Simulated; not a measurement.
# SiC: the cell at several levels of theory, part 4 of 4

unnamed code, plane waves. The steps go on from the part before.

### 6 Relaxation with HSE06

Start: the result of step 3.

input.yaml reads:

```yaml
crystal:
  lattice:
    - [3.0753565471, 0.0, 0.0]
    - [-1.5376782736, 2.6633368955, 0.0]
    - [0.0, 0.0, 5.0481095356]
  atoms:
    - { symbol: Si, position: [0.3333333333, 0.6666666667, 0.0045919551] }
    - { symbol: Si, position: [0.6666666667, 0.3333333333, 0.5045919551] }
    - { symbol: C, position: [0.3333333333, 0.6666666667, 0.3804080449] }
    - { symbol: C, position: [0.6666666667, 0.3333333333, 0.8804080449] }
kpoints:
  mp_grid: { grid: [6, 6, 4] }
hamiltonian:
  xc: hse06
scf:
  occupations: { method: fermi_dirac, width: 0.02 }
relax:
  f_tol: 0.005
  cell: {}
output:
  write_density: true
  write_potential: true
  elf: true
  volumetric_format: npy
```

Started as:

```bash
dft run input.yaml --threads 2 --pin off --max-ram 4608MiB --backend cpu --events-out ev --progress --plain --runs-dir out
```

Standard output:

```text
Warning: RAYON_NUM_THREADS=2 ignored (pool sized by the plan → 2); use --threads N
Engine: dft, x86_64-unknown-linux-gnu
Pseudopotentials: kind: paw
Pseudopotential: Si, paw, valence charge 4, recommended cutoff 420 eV (normal), Si.paw
Pseudopotential: C, paw, valence charge 4, recommended cutoff 420 eV (normal), C.paw
Functional definition: HSE06
  parameter a = 0.25
  parameter omega = 0.11/bohr
  exchange = pbe_x - a*pbe_x_sr(omega) + a*exact_x_sr(omega)
  correlation = pbe_c
Crystal: 4 atoms, lattice volume = 41.348 Å³
Basis set: ecut = 420 eV, 785 PW (Γ), exchange–correlation on 48×48×72 points (8 copies of the dense FFT grid, shifted against one another)
Bands: 12, of which v1, the nominal top of the filled ones, is band 8 counted from 1 (7 counted from 0)
Symmetry: 12 space group operations
Space group: P63mc (ITA 186), of the structure as read, at distance tolerance 3.5e-5 Å
k-points: 21 of 144 (time reversal used)
Non-local potential: Si, projectors of the file, l = 0: 2, l = 1: 2, l = 2: 2
Non-local potential: C, projectors of the file, l = 0: 2, l = 1: 2, l = 2: 1
PAW form: soft (Blöchl's): semilocal exchange-correlation on the pseudo side does not see the compensation charge
PAW frozen core: Si, regenerated for the run's functional, and the local potential with it (the file was generated under x = pbe(κ = 0.804, μ = 0.2195149727645171), c = pbe(β = 0.06672455060314922))
PAW frozen core: C, regenerated for the run's functional, and the local potential with it (the file was generated under x = pbe(κ = 0.804, μ = 0.2195149727645171), c = pbe(β = 0.06672455060314922))
PAW one-centre angular grid: Si, 110 points (default); XC on 64 Gauss nodes
PAW one-centre angular grid: C, 110 points (default); XC on 64 Gauss nodes
Initial density: superposition of atomic densities (neutral atoms: chi_scale 0, normalization atom), corrected by the library's trained network
Initial wavefunctions: pseudopotential atomic-orbital guess
Functional: x = pbe(κ = 0.804, μ = 0.2195149727645171), c = pbe(β = 0.06672455060314922), warm-up for x = pbe(κ = 0.804, μ = 0.2195149727645171) + 0.25 (exact − pbe) at short range (hse, ω = 0.20786987370883472 Å⁻¹), c = pbe(β = 0.06672455060314922); HSE06 as pw.x's `hse` composes it (authors' and Libxc's form: `xc: wpbeh`)
SCF iter   1: F=—  HF=-1774.283635 eV  |F-HF|=—  |Δ(HF+E_count)|=         —  Δρ=2.13e-3  dr2=1.75e-3  ethr=1.77e-3  ⟨swp⟩=8.8  Hψ=1357  notcnv=0
preconditioner: auto → none  [insulator: Δε(μ)=2.250 eV  Ē_g=11.926 eV  σ=0.020 eV  W_gap=1.00  n_scr=2 (ndim 8)  ℏωp=23.1 eV  f_vac=0.000  D(μ)=0.00/eV (n_scr^D=0)]
iter 2 solved again at ethr=7.21e-7 eV; its pass at ethr=1.10e-5 eV (dr2=1.15e-4 eV) is discarded
SCF iter   2: F=—  HF=-1774.283626 eV  |F-HF|=—  |Δ(HF+E_count)|=   9.64e-6  Δρ=7.67e-4  dr2=1.18e-4  ethr=7.21e-7  ⟨swp⟩=2.1  Hψ=1207  notcnv=0  defer=2
SCF iter   3: F=—  HF=-1774.283685 eV  |F-HF|=—  |Δ(HF+E_count)|=   5.96e-5  Δρ=3.36e-4  dr2=1.88e-5  ethr=7.21e-7  ⟨swp⟩=2.7  Hψ=446  notcnv=0  defer=1
SCF iter   4: F=—  HF=-1774.283717 eV  |F-HF|=—  |Δ(HF+E_count)|=   3.14e-5  Δρ=5.84e-5  dr2=1.18e-6  ethr=1.17e-7  ⟨swp⟩=3.0  Hψ=527  notcnv=0  defer=1
SCF iter   5: F=—  HF=-1774.283717 eV  |F-HF|=—  |Δ(HF+E_count)|=   3.56e-7  Δρ=1.27e-5  dr2=7.11e-8  ethr=7.37e-9  ⟨swp⟩=3.0  Hψ=577  notcnv=0  defer=1
SCF iter   6: F=—  HF=-1774.283717 eV  |F-HF|=—  |Δ(HF+E_count)|=   1.78e-8  Δρ=3.07e-6  dr2=3.90e-9  ethr=4.44e-10  ⟨swp⟩=3.0  Hψ=482  notcnv=0  defer=1
SCF iter   7: F=—  HF=-1774.283717 eV  |F-HF|=—  |Δ(HF+E_count)|=  2.23e-10  Δρ=6.27e-7  dr2=1.59e-10  ethr=2.44e-11  ⟨swp⟩=3.9  Hψ=628  notcnv=0  defer=1
SCF iter   8: F=-1774.283717 eV  HF=-1774.283717 eV  |F-HF|=5.23e-12  |Δ(HF+E_count)|=  4.30e-11  Δρ=1.43e-7  dr2=8.41e-12  ethr=1.00e-12  ⟨swp⟩=3.4  Hψ=498  notcnv=0
SCF 1 converged in 8 iterations: F = -1774.283717 eV  dr2 = 8.41e-12
Initial density: handed on by an earlier stage of this run
Initial wavefunctions: those handed on with the density
Functional: x = pbe(κ = 0.804, μ = 0.2195149727645171) + 0.25 (exact − pbe) at short range (hse, ω = 0.20786987370883472 Å⁻¹), c = pbe(β = 0.06672455060314922); HSE06 as pw.x's `hse` composes it (authors' and Libxc's form: `xc: wpbeh`)
Exchange kernel: α = 0.2500, screened, ω = 0.2079 Å⁻¹, Wigner–Seitz truncation, v(0) = 1043.0621 eV·Å³, q-mesh 6×6×4, nearest image of the exchange supercell L = 18.45 Å, pair-density grid 15×15×24, without the augmentation charges, whose exchange is taken in its separable form by FFT convolution over the k-point mesh (sized by the pseudopotential files, 18×18×36 at the most), smooth part of the exact exchange by density-matrix convolution
Frozen-core exchange: fock
iter 1 solved again at ethr=4.05e-5 eV; its pass at ethr=1.00e-1 eV (dr2=6.48e-3 eV) is discarded
SCF iter   1: F=—  HF=-1775.564884 eV  |F-HF|=—  |Δ(HF+E_count)|=         —  Δρ=5.64e-3  dr2=7.54e-3  ethr=4.05e-5  ⟨swp⟩=5.3  Hψ=1422  notcnv=0
preconditioner: auto → none  [insulator: Δε(μ)=3.127 eV  Ē_g=13.704 eV  σ=0.020 eV  W_gap=1.00  n_scr=2 (ndim 8)  ℏωp=23.1 eV  f_vac=0.000  D(μ)=0.00/eV (n_scr^D=0)]
SCF iter   2: F=—  HF=-1775.562055 eV  |F-HF|=—  |Δ(HF+E_count)|=   2.83e-3  Δρ=2.58e-3  dr2=1.75e-3  ethr=4.05e-5  ⟨swp⟩=2.0  Hψ=504  notcnv=0
SCF iter   3: F=—  HF=-1775.566240 eV  |F-HF|=—  |Δ(HF+E_count)|=   4.19e-3  Δρ=5.93e-4  dr2=1.29e-4  ethr=8.22e-6  ⟨swp⟩=3.6  Hψ=643  notcnv=0  defer=1
SCF iter   4: F=—  HF=-1775.566206 eV  |F-HF|=—  |Δ(HF+E_count)|=   3.38e-5  Δρ=1.52e-4  dr2=1.37e-5  ethr=7.00e-7  ⟨swp⟩=3.0  Hψ=543  notcnv=0
SCF iter   5: F=—  HF=-1775.566258 eV  |F-HF|=—  |Δ(HF+E_count)|=   5.14e-5  Δρ=9.78e-5  dr2=3.38e-6  ethr=5.35e-8  ⟨swp⟩=4.0  Hψ=670  notcnv=0
SCF iter   6: F=-1775.566257 eV  HF=-1775.566257 eV  |F-HF|=2.73e-7  |Δ(HF+E_count)|=   1.06e-6  Δρ=1.87e-5  dr2=3.12e-7  ethr=2.00e-8  ⟨swp⟩=2.0  Hψ=426  notcnv=0
SCF 2 stopped early in 6 iterations: F = -1775.566257 eV  dr2 = 3.12e-7
  Residual-converged pass: ⟨swp⟩=4.0  Hψ=679  notcnv=0  max |occ|·‖R‖ = 6.5e-6 eV (tolerance 6.7e-6 eV)  dr2=2.81e-7  dr2_onsite=2.52e-9  max |Δocc| = 0.0e0
hybrid outer 1: dexx = +5.340e-3 eV, tail = 5.10e-6 eV
Exchange kernel: α = 0.2500, screened, ω = 0.2079 Å⁻¹, Wigner–Seitz truncation, v(0) = 1043.0621 eV·Å³, q-mesh 6×6×4, nearest image of the exchange supercell L = 18.45 Å, pair-density grid 15×15×24, without the augmentation charges, whose exchange is taken in its separable form by FFT convolution over the k-point mesh (sized by the pseudopotential files, 18×18×36 at the most), smooth part of the exact exchange by density-matrix convolution
Frozen-core exchange: fock
SCF iter   1: F=—  HF=-1775.566214 eV  |F-HF|=—  |Δ(HF+E_count)|=         —  Δρ=1.55e-5  dr2=2.86e-8  ethr=1.60e-7  ⟨swp⟩=5.5  Hψ=744  notcnv=0
preconditioner: auto → none  [insulator: Δε(μ)=3.160 eV  Ē_g=13.713 eV  σ=0.020 eV  W_gap=1.00  n_scr=2 (ndim 8)  ℏωp=23.1 eV  f_vac=0.000  D(μ)=0.00/eV (n_scr^D=0)]
SCF iter   2: F=—  HF=-1775.566214 eV  |F-HF|=—  |Δ(HF+E_count)|=   5.08e-8  Δρ=7.96e-6  dr2=8.12e-9  ethr=1.59e-10  ⟨swp⟩=3.4  Hψ=597  notcnv=0
SCF iter   3: F=—  HF=-1775.566214 eV  |F-HF|=—  |Δ(HF+E_count)|=   2.72e-9  Δρ=3.80e-6  dr2=1.39e-9  ethr=4.67e-11  ⟨swp⟩=2.0  Hψ=420  notcnv=0
SCF iter   4: F=—  HF=-1775.566214 eV  |F-HF|=—  |Δ(HF+E_count)|=   2.13e-9  Δρ=4.89e-7  dr2=8.38e-11  ethr=8.42e-12  ⟨swp⟩=3.0  Hψ=572  notcnv=0
SCF iter   5: F=-1775.566214 eV  HF=-1775.566214 eV  |F-HF|=9.09e-13  |Δ(HF+E_count)|=  2.96e-11  Δρ=5.17e-8  dr2=2.55e-12  ethr=1.00e-12  ⟨swp⟩=2.1  Hψ=425  notcnv=0
SCF 3 converged in 5 iterations: F = -1775.566214 eV  dr2 = 2.55e-12
  Residual-converged pass: ⟨swp⟩=3.2  Hψ=593  notcnv=0  max |occ|·‖R‖ = 1.3e-7 eV (tolerance 1.3e-7 eV)  dr2=1.96e-12  dr2_onsite=2.49e-14  max |Δocc| = 0.0e0
hybrid outer 2: dexx = +4.731e-8 eV, tail = 1.05e-9 eV, Δε = 6.81e-4 eV (about 1.08e-5 eV left of the loop's levels), ΔF = 4.07e-4 eV/Å (tail 9.46e-5)
Exchange kernel: α = 0.2500, screened, ω = 0.2079 Å⁻¹, Wigner–Seitz truncation, v(0) = 1043.0621 eV·Å³, q-mesh 6×6×4, nearest image of the exchange supercell L = 18.45 Å, pair-density grid 15×15×24, without the augmentation charges, whose exchange is taken in its separable form by FFT convolution over the k-point mesh (sized by the pseudopotential files, 18×18×36 at the most), smooth part of the exact exchange by density-matrix convolution
Frozen-core exchange: fock
SCF iter   1: F=—  HF=-1775.566214 eV  |F-HF|=—  |Δ(HF+E_count)|=         —  Δρ=8.21e-7  dr2=1.72e-10  ethr=3.29e-11  ⟨swp⟩=8.1  Hψ=982  notcnv=0
SCF iter   2: F=-1775.566214 eV  HF=-1775.566214 eV  |F-HF|=0.00e0  |Δ(HF+E_count)|=  6.00e-11  Δρ=8.95e-8  dr2=1.56e-12  ethr=1.06e-12  ⟨swp⟩=3.0  Hψ=555  notcnv=0
SCF 4 converged in 2 iterations: F = -1775.566214 eV  dr2 = 1.56e-12
  Residual-converged pass: ⟨swp⟩=3.0  Hψ=570  notcnv=0  max |occ|·‖R‖ = 1.3e-7 eV (tolerance 1.3e-7 eV)  dr2=1.46e-12  dr2_onsite=8.15e-14  max |Δocc| = 0.0e0
hybrid outer 3: dexx = +2.071e-11 eV, tail = 3.68e-12 eV, Δε = 5.49e-6 eV (about 3.31e-7 eV left of the loop's levels), ΔF = 1.95e-6 eV/Å (tail 2.93e-6)
relax step   1: F+E_penalty+E_count = -1775.56621391 eV  Δ(F+E_penalty+E_count) = +0.000e0 eV  max|allowed force component| = 1.875e-2 eV/Å  Δτ_max = 0.0000 Å  P = -1.178 GPa  Ω = 41.348 Å³  (21 SCF iters, accepted)
[... 26 lines left out ...]
relax step   2: F+E_penalty+E_count = -1775.56707048 eV  Δ(F+E_penalty+E_count) = -8.566e-4 eV  max|allowed force component| = 9.730e-4 eV/Å  Δτ_max = 0.0010 Å  P = -0.525 GPa  Ω = 41.231 Å³  energy of the carried Pulay correction = +1.699e-4 eV  (11 SCF iters, accepted)
[... 25 lines left out ...]
relax step   3: F+E_penalty+E_count = -1775.56737715 eV  Δ(F+E_penalty+E_count) = -3.067e-4 eV  max|allowed force component| = 1.244e-3 eV/Å  Δτ_max = 0.0002 Å  P = +0.034 GPa  Ω = 41.133 Å³  energy of the carried Pulay correction = +3.119e-4 eV  (10 SCF iters, accepted)
[... 24 lines left out ...]
relax step   4: F+E_penalty+E_count = -1775.56737027 eV  Δ(F+E_penalty+E_count) = +6.875e-6 eV  max|allowed force component| = 8.438e-4 eV/Å  Δτ_max = 0.0000 Å  P = -0.001 GPa  Ω = 41.139 Å³  energy of the carried Pulay correction = +3.034e-4 eV  (9 SCF iters, accepted)
[... 22 lines left out ...]
relax step   5: F+E_penalty+E_count = -1775.56704118 eV  Δ(F+E_penalty+E_count) = +3.291e-4 eV  max|allowed force component| = 8.399e-4 eV/Å  Δτ_max = 0.0000 Å  P = -0.014 GPa  Ω = 41.139 Å³  stress off target by 2.42e-2 GPa  SCF on the basis re-selected at this cell (its energy is not comparable with the rows above)  (7 SCF iters)
basis re-selected at this cell: Δ(F+E_penalty+E_count) = +3.291e-4 eV, ΔP = -0.014 GPa vs the last step (what re-selecting the basis moved, of the pressure what is left beyond the Pulay correction that the steps carried, after the strain that the cell walked since its last selection, with what the two solves' SCF thresholds leave and, on support functions, any second-order correction that the steps lacked; it is no measure of the basis error at this ecutwfc). This SCF's stress stands 2.42e-2 GPa from its target on what of the cell is left free (relax.cell.stress_tol is 5.00e-2 GPa) and its largest allowed force component is 8.40e-4 eV/Å (relax.f_tol is 5.00e-3 eV/Å): within both
hybrid SCF converged: 2 outer / 7 inner (+0 warm-up), last move |dexx| = 6.68e-13 eV, tail = 9.07e-13 eV
Stability not checked: this state was not tested for a lower state beside it, because the functional holds exact exchange (a hybrid, or Hartree-Fock), whose exchange loop this test does not read (fock_operator; see scf.lower_state_search)
Free energy (F): -1775.567041 eV
Frozen-core exchange: fock
Harris-Foulkes:  -1775.567041 eV  (|F-HF|=2.27e-13)
Internal energy: -1775.567041 eV  (E = F + TS)
E sigma→0 (E₀):  -1775.567041 eV
Fermi energy:    10.693134 eV
--- Per-component energies (eV) ---
  E_band       = 39.287621
  E_kinetic    = 272.265670
  E_local      = -207.762173  (includes V_loc(G=0)·N_el)
  E_nonlocal   = 101.226236
  E_hartree    = 65.142362
  E_xc         = -171.673527
  E_vxc        = -176.999576  (∫ρ·V_xc dr)
  E_exx        = -30.478120  (= α·E_x^exact, valence–valence)
  E_paw        = -1234.275842  (= ΣΔE_a)
  E_vpaw       = -18.771044  (= ΣTr[D̂ρ^β])
  E_aug_tail   = 0.000028  (compensation charges beyond the density's cutoff)
  E_ewald      = -569.859005
  E_core_change = -0.152669  (= ΣΔE_core)
  E_smearing   = -0.000000  (= −TS)
  E_closure    = -0.000000  (closes the sum)
  Σ components = -1775.567041   (vs F -1775.567041, Δ=-2.27e-13)
--- Forces (eV/Å), atoms counted from 1 ---
  atom   1  Si    -0.00000000     0.00000000     0.00083937
  atom   2  Si     0.00000000    -0.00000000     0.00083937
  atom   3  C     -0.00000000     0.00000000    -0.00084033
  atom   4  C      0.00000000    -0.00000000    -0.00084033
  max |Σ_I F_I| component: 1.92e-6 eV/Å
--- Stress (GPa, compression-positive) ---
       -0.009550       0.000000      -0.000000
        0.000000      -0.009550      -0.000000
       -0.000000      -0.000000      -0.024207
  P = ⅓ Tr σ = -0.0144 GPa (-0.144 kbar)
--- Band table (eV; the first three rows and the last of 21) ---
  k-point 0: bands = ["-8.0928", "-4.2199", "-0.4382", "7.6446", "7.6446", "9.0132", "9.1084", "9.1084", "15.1066", "16.6570"]
  k-point 1: bands = ["-7.7604", "-5.3138", "1.2109", "7.3820", "7.8305", "7.8305", "8.8607", "8.8607", "15.4051", "17.1590"]
  k-point 2: bands = ["-6.7884", "-6.7884", "4.2542", "4.2542", "8.3148", "8.3148", "8.3148", "8.3148", "16.2624", "16.2624"]
  k-point 20: bands = ["-2.9064", "-2.9064", "0.6154", "0.6154", "2.9498", "2.9498", "7.2198", "7.2198", "15.3463", "15.3463"]
  guard bands above this table: 2 of the run's 12 bands. The solve was not asked for them (output.publish_guard_bands: true or output.eigenvalues: true publishes all)
--- Relaxed structure (4 steps of the walk, 4 accepted, 1 SCFs on fresh bases) ---
  F+E_penalty+E_count = -1775.56704118 eV   max|allowed force component| = 8.399e-4 eV/Å   (the final SCF, on the basis selected at the relaxed cell)
  cell:  # Å, volume = 41.1393 Å³
    - [3.0714407562176596, 2.8830726524274515e-11, 6.6220133660604935e-19]
    - [-1.535720378133798, 2.6599457210889645, -2.327732629758905e-19]
    - [1.0869844945115443e-18, 1.863705313849341e-19, 5.035491460341514]
  atoms:
    - { symbol: Si, position: [0.3333333333333333, 0.6666666666666666, 0.004430187940173018] }
    - { symbol: Si, position: [0.6666666666666666, 0.3333333333333333, 0.5044301879401729] }
    - { symbol: C, position: [0.3333333333333333, 0.6666666666666666, 0.3805698120598269] }
    - { symbol: C, position: [0.6666666666666666, 0.3333333333333333, 0.8805698120598268] }
```

Wall time 54 s (2 threads of Intel Xeon Platinum 8375C at 2.90GHz (Ice Lake), shared host); peak memory 1 GiB.

Ionic steps:

```tsv
step	energy change (meV/atom)	largest force (eV/Å)	pressure (GPa)	volume (Å³/atom)
1	0.0	0.0187	-1.18	10.337
2	-0.2	0.0010	-0.52	10.308
3	-0.3	0.0012	0.03	10.283
4	-0.3	0.0008	0.00	10.285
5	-0.2	0.0008	-0.01	10.285
```

Step 5 solves the same cell on a plane-wave basis chosen anew, so the energy can jump there without a move.

The table lists every geometry solved, with passes on a fresh basis, whose energies don't compare exactly with the rows above.

```
                       before   after   change
                a (Å)   3.075   3.071  -0.13 %
                c (Å)   5.048   5.035  -0.25 %
     volume (Å³/atom)  10.337  10.285  -0.50 %
shortest distance (Å)   1.883   1.880  -0.17 %
          space group  P6_3mc  P6_3mc     same
```

### 7 Results

What follows sums up all 4 parts.

```
 level  a (Å)  c (Å)  volume (Å³/atom)  space group  SCF geometries
   PBE  3.092  5.074            10.502       P6_3mc               8
r2SCAN  3.075  5.048            10.337       P6_3mc               6
PBEsol  3.076  5.048            10.340       P6_3mc               7
   LDA  3.056  5.016            10.145       P6_3mc               7
 HSE06  3.071  5.035            10.285       P6_3mc               5
```

From the start to the first minimum the volume moved by +1.6 %. The volume runs from LDA (least) to PBE (most), a spread of 3.5 %, or 1.2 % in length if all axes shared it alike. A measured a is 3.0806 Å (300 K; a printed reference work, textbook); the misses are PBE +0.4 %, r2SCAN -0.2 %, PBEsol -0.1 %, LDA -0.8 %, HSE06 -0.3 %. The measured c of this compound is far from this cell's, so the row may belong to another stacking. The calculation is for a static lattice, without the thermal expansion and zero-point motion that a deposited cell holds. The meshes differ: PBE 12×12×4, r2SCAN 12×12×4, PBEsol 12×12×4, LDA 12×12×4, HSE06 6×6×4.
